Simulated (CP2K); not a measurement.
# LiH (SMILES [LiH]) at PM3

Aim: the energy change on altering one bond length of LiH at PM3, from 2 runs. 

The results are computed with CP2K 2026.2.

5 further runs of the same task are left out: 3 that didn't finish, 2 set aside as unsound or not needed.

**What is known from experiment.**

Lithium hydride, LiH, free molecule: measured properties

For the X ¹Σ⁺ ground state, reference works give an equilibrium bond length of 1.596 Å [7], with 1.59535 Å [9] and 1.60 Å [10] as further compiled values. The harmonic wavenumber ω_e is 1405.6 cm⁻¹ [7] or 1405.7 cm⁻¹ [6], and the rotational constant B_e is 7.514 cm⁻¹ [7]. Taken with the bond length, this B_e fits ⁷LiH. A rotational constant given simply as B, 7.51 cm⁻¹ [8], matches B_e and not the slightly smaller constant of the vibrational ground level.

The compiled dipole moments are 5.884 D [11], 5.88 D [10] and −5.882 D [12]. The last follows a convention in which a positive sign would put the negative charge on lithium [12], so its minus sign means Li⁺H⁻.

Three lines of the A ¹Σ⁺ – X ¹Σ⁺ system of ⁷LiH were measured by laser-induced fluorescence in a cold supersonic beam, with lithium supplied by laser ablation [5]. From v″ = 0 to v′ = 3, R(0) lies at 805798.1 GHz and R(1) at 805702.4 GHz; from v″ = 1 to v′ = 6, R(0) lies at 797837.6 GHz [5]. The wavemeter's absolute accuracy was ±0.6 GHz, and the frequencies agree with earlier tabulated ones or, for untabulated lines, with values from Dunham coefficients [5]. Each is a transition between single rovibrational levels, to be compared with a calculated level difference and not with a vertical excitation energy.

The compiled energy for dissociation into gaseous atoms is 56 kcal/mol at 0 K [3], and the bond enthalpy at 298 K is 56.91 ± 0.01 kcal/mol [1]. The zero-point energy, about 2 kcal/mol, has to be added to the 0 K value before it is compared with a calculated well depth. The standard enthalpy of formation of the gas is 139.2 kJ/mol [15], which is consistent with the 298 K bond enthalpy.

The compiled electron affinity is 0.342 ± 0.012 eV [4]. Two further compiled values belong to the deuterated molecule, LiD: a first ionization energy of 7.7 ± 0.1 eV [13], and a quadrupole coupling eqQ at the deuteron of 0.033 ± 0.001 MHz, from molecular beam resonance [14]. The isotope shift of the ionization energy is well below the quoted uncertainty.

One compiled dissociation energy, 2.43 eV, is labelled as a room-temperature value [2]. The label is doubtful, since the figure matches the 0 K energy and falls below the 298 K enthalpy.

Sources

[1] a printed reference work, on ionic radii and diatomic bond strengths tables
[2] a printed reference work, on covalent bonding in s-state diatomic molecules
[3] a printed reference work, on heats of formation and dissociation energies
[4] a printed reference work, on electron affinities of molecules and radicals
[5] "A supersonic beam of cold lithium hydride molecules" (2006, arXiv:physics/0612163)
[6] a printed reference work, on ab initio calculations of small molecule properties
[7] a printed reference work, on spectroscopic constants of diatomic molecules
[8] a printed reference work, on rotational energy levels and spectroscopy of linear molecules
[9] a printed reference work, on spectroscopic constants of diatomic molecules
[10] a printed reference work, on bond lengths and dipole moments of small molecules
[11] a printed reference work, on electric dipole moments of small molecules
[12] a printed reference work, on semiempirical orbital calculations compared with observed diatomic molecules
[13] a printed reference work, on gas-phase ionization energies and ion formation enthalpies
[14] a printed reference work, on hyperfine interactions from molecular beam resonance spectroscopy
[15] a printed reference work, on thermodynamic formation data for lead, lithium, magnesium compounds

This is context; the session makes no direct comparison.

### 1 The system as given

LiH has 2 atoms, charge 0, and is taken as a singlet. As SMILES, `[LiH]`. Geometry: the measured bond length.

Bond lengths: Li1–H2 1.596 Å.

### 2 Energy and gradient at PM3

File mol.inp:

```
&GLOBAL
  PROJECT mol
  RUN_TYPE ENERGY_FORCE
  PRINT_LEVEL MEDIUM
&END GLOBAL

&FORCE_EVAL
  METHOD QS
  &DFT
    CHARGE 0
    MULTIPLICITY 1
    &QS
      METHOD PM3
      EPS_DEFAULT 1.0E-10
      &SE
        &COULOMB
          CUTOFF [angstrom] 50
          RC_RANGE [angstrom] 0
        &END COULOMB
        &EXCHANGE
          CUTOFF [angstrom] 50
          RC_RANGE [angstrom] 0
        &END EXCHANGE
      &END SE
    &END QS
    &POISSON
      PERIODIC NONE
      POISSON_SOLVER ANALYTIC
    &END POISSON
    &SCF
      SCF_GUESS ATOMIC
      EPS_SCF 1.0E-07
      MAX_SCF 150
      ADDED_MOS 4
      &DIAGONALIZATION
        ALGORITHM STANDARD
      &END DIAGONALIZATION
      &MIXING
        METHOD DIRECT_P_MIXING
        ALPHA 0.4
      &END MIXING
    &END SCF
    &PRINT
      &MOMENTS
        PERIODIC F
        REFERENCE COM
        MAX_MOMENT 1
      &END MOMENTS
      &MO ON
        ENERGIES T
        OCCUPATION_NUMBERS T
        NDIGITS 6
        &EACH
          QS_SCF 0
        &END EACH
        ADD_LAST NUMERIC
      &END MO
      &HIRSHFELD OFF
      &END HIRSHFELD
    &END PRINT
  &END DFT
  &SUBSYS
    &CELL
      ABC [angstrom] 10 10 11.6
      PERIODIC NONE
    &END CELL
    &COORD
      SCALED T
      Li   0.50000000   0.50000000   0.43121983
      H    0.50000000   0.50000000   0.56878017
    &END COORD
  &END SUBSYS
  &PRINT
    &FORCES ON
    &END FORCES
  &END PRINT
&END FORCE_EVAL
```

On the command line:

```bash
OMP_NUM_THREADS=1 cp2k.psmp -i mol.inp > mol.out 2>&1
```

Output:

```text
CP2K| version string:                                       CP2K version 2026.2
[...]
 GLOBAL| Method name                                                        CP2K
[...]
 GLOBAL| Run type                                                   ENERGY_FORCE
[...]
                             - Atoms:                                          2
[...]
                             - Spherical basis functions:                      5
[...]
 Number of electrons:                                                          2
[...]
     1 P_Mix/Diag. 0.40E+00    0.0     0.68152045        -0.3959759724 -3.96E-01
[...]
    12 DIIS/Diag.  0.94E-08    0.0     0.00000001        -0.7528132616 -1.00E-07
  *** SCF run converged in    12 steps ***
  Core-core repulsion energy [eV]:                              6.28302337049379
  Core Hamiltonian energy [eV]:                               -24.77006408402946
  Two-electron integral energy [eV]:                           -3.99609983944249
  Electronic energy [eV]:                                     -26.76811400375070
  Total energy [eV]:                                          -20.48509063325691
  Atomic reference energy [eV]:                                22.29829249194125
  Heat of formation [kcal/mol]:                                41.81343150394883
[...]
 SE_DIPOLE| Moment [Debye]          0.00000000       0.00000000       5.80654098
 SE_DIPOLE| Derivative [a.u.]       0.00000000       0.00000000       0.00000000
 ENERGY| Total FORCE_EVAL ( QS ) energy [hartree]             -0.752813261583579
 FORCES| Atomic forces [hartree/bohr]
 FORCES|   Atom     x               y               z               |f|
 FORCES|      1  4.16495983E-18  4.28988865E-18  7.28225539E-03   7.28225539E-03
 FORCES|      2 -4.16495983E-18 -4.28988865E-18 -7.28225539E-03   7.28225539E-03
 FORCES| Sum     0.00000000E+00  0.00000000E+00  0.00000000E+00
 FORCES| Total atomic force                                       0.00000000E+00
[...]
```

It took 1 s on 1 thread of Intel Xeon Platinum 8488C (Sapphire Rapids), shared host; peak memory 0.19 GiB.

### 3 The distorted shape, same level

File molecule.inp:

```
&GLOBAL
  PROJECT molecule
  RUN_TYPE ENERGY_FORCE
  PRINT_LEVEL MEDIUM
&END

&FORCE_EVAL
  METHOD Quickstep
  &DFT
    CHARGE 0
    MULTIPLICITY 1
    &QS
      METHOD PM3
      EPS_DEFAULT 1.0E-10
      &SE
        &COULOMB
          CUTOFF [angstrom] 50
          RC_RANGE [angstrom] 0
        &END
        &EXCHANGE
          CUTOFF [angstrom] 50
          RC_RANGE [angstrom] 0
        &END
      &END
    &END
    ! no periodic images
    &POISSON
      PERIODIC NONE
      POISSON_SOLVER ANALYTIC
    &END
    &SCF
      SCF_GUESS ATOMIC
      EPS_SCF 1.0E-07
      MAX_SCF 150
      ADDED_MOS 4
      &DIAGONALIZATION
        ALGORITHM STANDARD
      &END
      &MIXING
        METHOD DIRECT_P_MIXING
        ALPHA 0.4
      &END
    &END
    ! extra output
    &PRINT
      &MOMENTS
        PERIODIC F
        REFERENCE COM
        MAX_MOMENT 1
      &END
      &MO ON
        ENERGIES T
        OCCUPATION_NUMBERS T
        NDIGITS 6
        &EACH
          QS_SCF 0
        &END
        ADD_LAST NUMERIC
      &END
      &HIRSHFELD OFF
      &END
    &END
  &END
  &SUBSYS
    &CELL
      ABC [angstrom] 10 10 12.6
      PERIODIC NONE
    &END
    &COORD
      SCALED T
      Li   0.50000000   0.50000000   0.39868651
      H    0.50000000   0.50000000   0.60131349
    &END
  &END
  &PRINT
    &FORCES ON
    &END
  &END
&END
```

On the command line:

```bash
OMP_NUM_THREADS=1 cp2k.psmp molecule.inp > molecule.out
```

Output:

```text
CP2K| version string:                                       CP2K version 2026.2
[...]
 GLOBAL| Method name                                                        CP2K
[...]
 GLOBAL| Run type                                                   ENERGY_FORCE
[...]
                             - Atoms:                                          2
[...]
                             - Spherical basis functions:                      5
[...]
 Number of electrons:                                                          2
[...]
     1 P_Mix/Diag. 0.40E+00    0.0     0.80574394        -0.4188386824 -4.19E-01
[...]
    16 DIIS/Diag.  0.26E-07    0.0     0.00000005        -0.6926559670  5.55E-15
  *** SCF run converged in    16 steps ***
  Core-core repulsion energy [eV]:                              4.54622532990502
  Core Hamiltonian energy [eV]:                               -23.13077152145887
  Two-electron integral energy [eV]:                           -0.52716241375510
  Electronic energy [eV]:                                     -23.39435272833642
  Total energy [eV]:                                          -18.84812739843139
  Atomic reference energy [eV]:                                22.29829249194125
  Heat of formation [kcal/mol]:                                79.56270347057038
[...]
 SE_DIPOLE| Moment [Debye]          0.00000000       0.00000000       7.10174765
 SE_DIPOLE| Derivative [a.u.]       0.00000000       0.00000000       0.00000000
 ENERGY| Total FORCE_EVAL ( QS ) energy [hartree]             -0.692655966994865
 FORCES| Atomic forces [hartree/bohr]
 FORCES|   Atom     x               y               z               |f|
 FORCES|      1  1.59856538E-17  1.52186656E-17  4.13345341E-02   4.13345341E-02
 FORCES|      2 -1.59856538E-17 -1.52186656E-17 -4.13345341E-02   4.13345341E-02
 FORCES| Sum     0.00000000E+00  0.00000000E+00  0.00000000E+00
 FORCES| Total atomic force                                       0.00000000E+00
[...]
```

Wall time 1.2 s (1 thread of Intel Xeon Platinum 8488C (Sapphire Rapids), shared host); peak memory 0.19 GiB.

### 4 Summary of results

Level: PM3.

| quantity | value |
| --- | --- |
| first shape: total energy | -0.75281 Eh |
| first shape: dipole moment | 5.81 D |
| first shape: HOMO energy | -8.63 eV |
| first shape: LUMO energy | -0.82 eV |
| first shape: HOMO–LUMO gap | 7.81 eV |
| first shape: heat of formation | 41.8 kcal/mol |
| first shape: largest force on an atom | 0.374 eV/Å |
| distorted shape: total energy | -0.69266 Eh |
| distorted shape: dipole moment | 7.10 D |
| distorted shape: HOMO energy | -7.14 eV |
| distorted shape: LUMO energy | -1.21 eV |
| distorted shape: HOMO–LUMO gap | 5.93 eV |
| distorted shape: heat of formation at this unrelaxed shape | 79.6 kcal/mol |
| distorted shape: largest force on an atom | 2.126 eV/Å |
| energy change with the Li1–H2 bond stretched from 1.596 to 2.553 Å | 1.637 eV |

**Reading.** One bond (distorted shape) is far stretched, which a spin-restricted single reference describes badly. With the Li1–H2 bond stretched from 1.596 to 2.553 Å the energy rises by 1.64 eV (38 kcal/mol). The first shape isn't relaxed at this level, so the change isn't measured from a minimum. A restricted reference can't describe the breaking bond well at this length. The largest force (first shape) is 0.37 eV/Å: the shape isn't a stationary point for this species at this level.
